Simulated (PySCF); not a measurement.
**UTPSS/cc-pVTZ run of CN (SMILES [C]#N)**

Aim: the vertical ionisation energy of CN at UTPSS/cc-pVTZ, from 2 runs. The job is set up through a Python script.

Program for the calculation: PySCF 2.14.0.

3 further runs of the same task are left out: 3 set aside as unsound or not needed.

**What is known from experiment.**

**Q: What is the bond length?**
A: Reference works give 1.1718 Å for the gas-phase molecule in its ²Σ ground state [1, 2]. This is the equilibrium separation, derived from molecular spectroscopy [1].

**Q: Where does the C–N stretch lie?**
A: The compiled harmonic wavenumber of gaseous ¹²C¹⁴N is 2068.705 cm⁻¹ [1], the value to set beside a harmonic calculation. Anharmonicity lowers the observed fundamental by roughly 26 cm⁻¹. A gas-phase fundamental of 2046.16 cm⁻¹, quoted from earlier work [4], lies only 22.5 cm⁻¹ below the harmonic value and so appears about 4 cm⁻¹ too high. In solid argon, infrared spectra place the band at 2044.4 cm⁻¹ [3, 4], and that of ¹³CN at 2002.2 cm⁻¹ [4]. These are fundamentals of the trapped radical, which the matrix may shift slightly from the gas.

**Q: What is known of electronic excitation, ionisation and electron attachment?**
A: Laser-induced fluorescence in acetonitrile or methane/nitrogen plasmas excites the B ²Σ⁺ ← X ²Σ⁺ transition at 387 nm [7]; this is a pump wavelength, not a measured absorption maximum. The compiled first ionisation energy is 14 eV [11], a rounded value. For the electron affinity, reference works give 3.82 eV [5] and 3.862 eV [6]; the second agrees with the accepted value, while the first is older and slightly low.

**Q: How strong is the bond, and what is the enthalpy of formation?**
A: The compiled dissociation energy D₀ is 755.6 kJ/mol [10], roughly 10 kJ/mol above the value now accepted. Compiled enthalpies of formation of the gas are 423 ± 4 kJ/mol [8] and, at 0 K, 456 ± 12 kJ/mol [9]. Both are old values, lying on either side of the roughly 440 kJ/mol now accepted, and the difference between them is far too large to come from temperature. None of these three energies is suited to a fine test.

Sources

[1] a printed reference work, on spectroscopic constants of diatomic molecules
[2] a printed reference work, on bond properties of heteronuclear diatomic molecules
[3] "Cyanides, Isocyanides, and Hydrides of Zn, Cd and Hg from Metal Atom and HCN Reactions: Matrix Infrared Spectra and Electronic Structure Calculations" (2021, doi:10.1002/cphc.202100011)
[4] "(Noble Gas) n ‐NC+ Molecular Ions in Noble Gas Matrices: Matrix Infrared Spectra and Electronic Structure Calculations" (2021, doi:10.1002/chem.202103142)
[5] a printed reference work, on molecular dipole moments, polarizabilities and electron affinities
[6] a printed reference work, on electron affinities and ionization of atoms and molecules
[7] a printed reference work, on laser-induced fluorescence detection of plasma species
[8] a printed reference work, on thermochemical and electrochemical data tables
[9] a printed reference work, on standard thermodynamic properties of substances
[10] a printed reference work, on spatial-energy parameters and molecular dissociation energies
[11] a printed reference work, on molecular orbital description of homonuclear diatomic molecules

This is context; the session makes no direct comparison.

## Step 1: Starting point

CN has 2 atoms, charge 0, and is taken as a doublet. As SMILES, `[C]#N`. The shape is that of a PBE0-D4/def2-TZVP optimisation.

Bond lengths: C1–N2 1.160 Å.

## Step 2: The energy at UTPSS/cc-pVTZ

calc.py

```python
# [C]#N
from pyscf import gto, dft

system = gto.Mole()
system.atom = 'C 0.495600 -0.160400 0.255200; N -0.495600 0.160400 -0.255200'
system.charge = 0
system.verbose = 4
system.spin = 1
system.max_memory = 1860
system.basis = 'cc-pvtz'
system.build()

mf = dft.UKS(system)
mf.xc = 'tpss'
mf.grids.level = 5
mf.conv_tol = 1e-10
mf.kernel()
if not mf.converged:
    mf = mf.newton().run(mf.mo_coeff, mf.mo_occ)

energy = mf.e_tot
print(f'total energy: {energy:.8f} hartree')
```

Started as:

```console
$ OMP_NUM_THREADS=1 python calc.py
```

The log of the run:

```text
PySCF version 2.14.0

[INPUT] num. atoms = 2
[INPUT] num. electrons = 13
[INPUT] charge = 0
[INPUT] spin (= nelec alpha-beta = 2S) = 1
[INPUT] symmetry False subgroup None
[INPUT] Mole.unit = angstrom
[INPUT] Symbol           X                Y                Z      unit          X                Y                Z       unit  Magmom
[INPUT]  1 C      0.495600000000  -0.160400000000   0.255200000000 AA    0.936548267334  -0.303112070380   0.482258106989 Bohr   0.0
[INPUT]  2 N     -0.495600000000   0.160400000000  -0.255200000000 AA   -0.936548267334   0.303112070380  -0.482258106989 Bohr   0.0

nuclear repulsion = 19.1577415813587
number of shells = 18
number of NR pGTOs = 84
number of NR cGTOs = 60
basis = cc-pvtz
ecp = {}

******** <class 'pyscf.dft.uks.UKS'> ********
method = UKS
initial guess = minao
damping factor = 0
level_shift factor = 0
DIIS = <class 'pyscf.scf.diis.CDIIS'>
diis_start_cycle = 1
diis_space = 8
diis_damp = 0
SCF conv_tol = 1e-10
SCF conv_tol_grad = None
SCF max_cycles = 50
direct_scf = True
direct_scf_tol = 1e-13
number electrons alpha = 7  beta = 6
XC library pyscf.dft.libxc version 7.0.0
    S. Lehtola, C. Steigemann, M. J.T. Oliveira, and M. A.L. Marques.,  SoftwareX 7, 1–5 (2018)
XC functionals = tpss
    J. Tao, J. P. Perdew, V. N. Staroverov, and G. E. Scuseria.,  Phys. Rev. Lett. 91, 146401 (2003)
    J. Tao, J. P. Perdew, V. N. Staroverov, and G. E. Scuseria.,  Phys. Rev. Lett. 91, 146401 (2003)
radial grids:
    Treutler-Ahlrichs [JCP 102, 346 (1995); DOI:10.1063/1.469408] (M4) radial grids

becke partition: Becke, JCP 88, 2547 (1988); DOI:10.1063/1.454033
pruning grids: <function nwchem_prune>
grids dens level: 5
symmetrized grids: False
atomic radii adjust function: <function treutler_atomic_radii_adjust>
small_rho_cutoff = 0
Set gradient conv threshold to 1e-05
tot grids = 85096
init E= -92.9182576702018
[... the frontier-level lines of each cycle are left out ...]


cycle= 1 E= -92.725147985369  delta_E= 0.193  |g|= 0.288  |ddm|= 0.903
cycle= 2 E= -92.0296801290756  delta_E= 0.695  |g|= 1.21  |ddm|= 0.691
cycle= 3 E= -92.7631752933608  delta_E= -0.733  |g|= 0.0673  |ddm|= 0.577
cycle= 4 E= -92.7650692779551  delta_E= -0.00189  |g|= 0.0169  |ddm|= 0.0411
cycle= 5 E= -92.765215954115  delta_E= -0.000147  |g|= 0.00394  |ddm|= 0.0129
cycle= 6 E= -92.7652286188662  delta_E= -1.27e-05  |g|= 0.00201  |ddm|= 0.00412
cycle= 7 E= -92.7652330926387  delta_E= -4.47e-06  |g|= 0.000865  |ddm|= 0.00254
cycle= 8 E= -92.7652343614304  delta_E= -1.27e-06  |g|= 8.68e-05  |ddm|= 0.00205
cycle= 9 E= -92.7652343756632  delta_E= -1.42e-08  |g|= 5.17e-05  |ddm|= 0.000226
cycle= 10 E= -92.7652343768877  delta_E= -1.22e-09  |g|= 6.16e-06  |ddm|= 3.22e-05
cycle= 11 E= -92.7652343769171  delta_E= -2.94e-11  |g|= 1.25e-06  |ddm|= 9.47e-06
Extra cycle  E= -92.7652343769039  delta_E= 1.32e-11  |g|= 5.53e-06  |ddm|= 3.1e-06
converged SCF energy = -92.7652343769039  <S^2> = 0.75781232  2S+1 = 2.0077971
total energy: -92.76523438 hartree
```

Run time: 12 s. Hardware: 1 thread of Arm Neoverse V2, shared host; peak memory 0.33 GiB.

## Step 3: The singlet cation, same level

run.py

```python
from pyscf import gto, dft

mol = gto.M(
    atom='''
C      0.936548    -0.303112     0.482258
N     -0.936548     0.303112    -0.482258
''',
    max_memory=1860,
    basis='cc-pvtz',
    unit='bohr',
    charge=1,
    verbose=3,
)

mf = dft.RKS(mol)
mf.xc = 'tpss'
mf.grids.level = 5
mf.conv_tol = 1e-10
mf.kernel()
if not mf.converged:
    mf = mf.newton().run(mf.mo_coeff, mf.mo_occ)

energy = mf.e_tot
print('E(%s) = %.9f' % ('TPSS', energy))
```

Started as:

```console
$ OMP_NUM_THREADS=1 python run.py
```

The log of the run:

```text
converged SCF energy = -92.2204080991002
E(TPSS) = -92.220408099
```

Wall time 6.3 s (1 thread of Arm Neoverse V2, shared host); peak memory 0.31 GiB.

## Step 4: Results

Level: UTPSS/cc-pVTZ.

| quantity | value |
| --- | --- |
| doublet CN: total energy | -92.76523 Eh |
| doublet CN: dipole moment | 1.16 D |
| doublet CN: HOMO energy (highest over α and β) | -9.44 eV |
| doublet CN: LUMO energy (lowest over α and β) | -7.37 eV |
| doublet CN: ⟨S²⟩ | 0.758 |
| singlet cation: total energy | -92.22041 Eh |
| singlet cation: HOMO energy | -20.04 eV |
| singlet cation: LUMO energy | -19.60 eV |
| singlet cation: HOMO–LUMO gap | 0.44 eV |
| vertical ionisation energy (to the singlet cation) | 14.825 eV |

**Reading.** The vertical ionisation energy comes to 14.83 eV (342 kcal/mol). Only the singlet of the ionised species was computed; a triplet could lie lower.
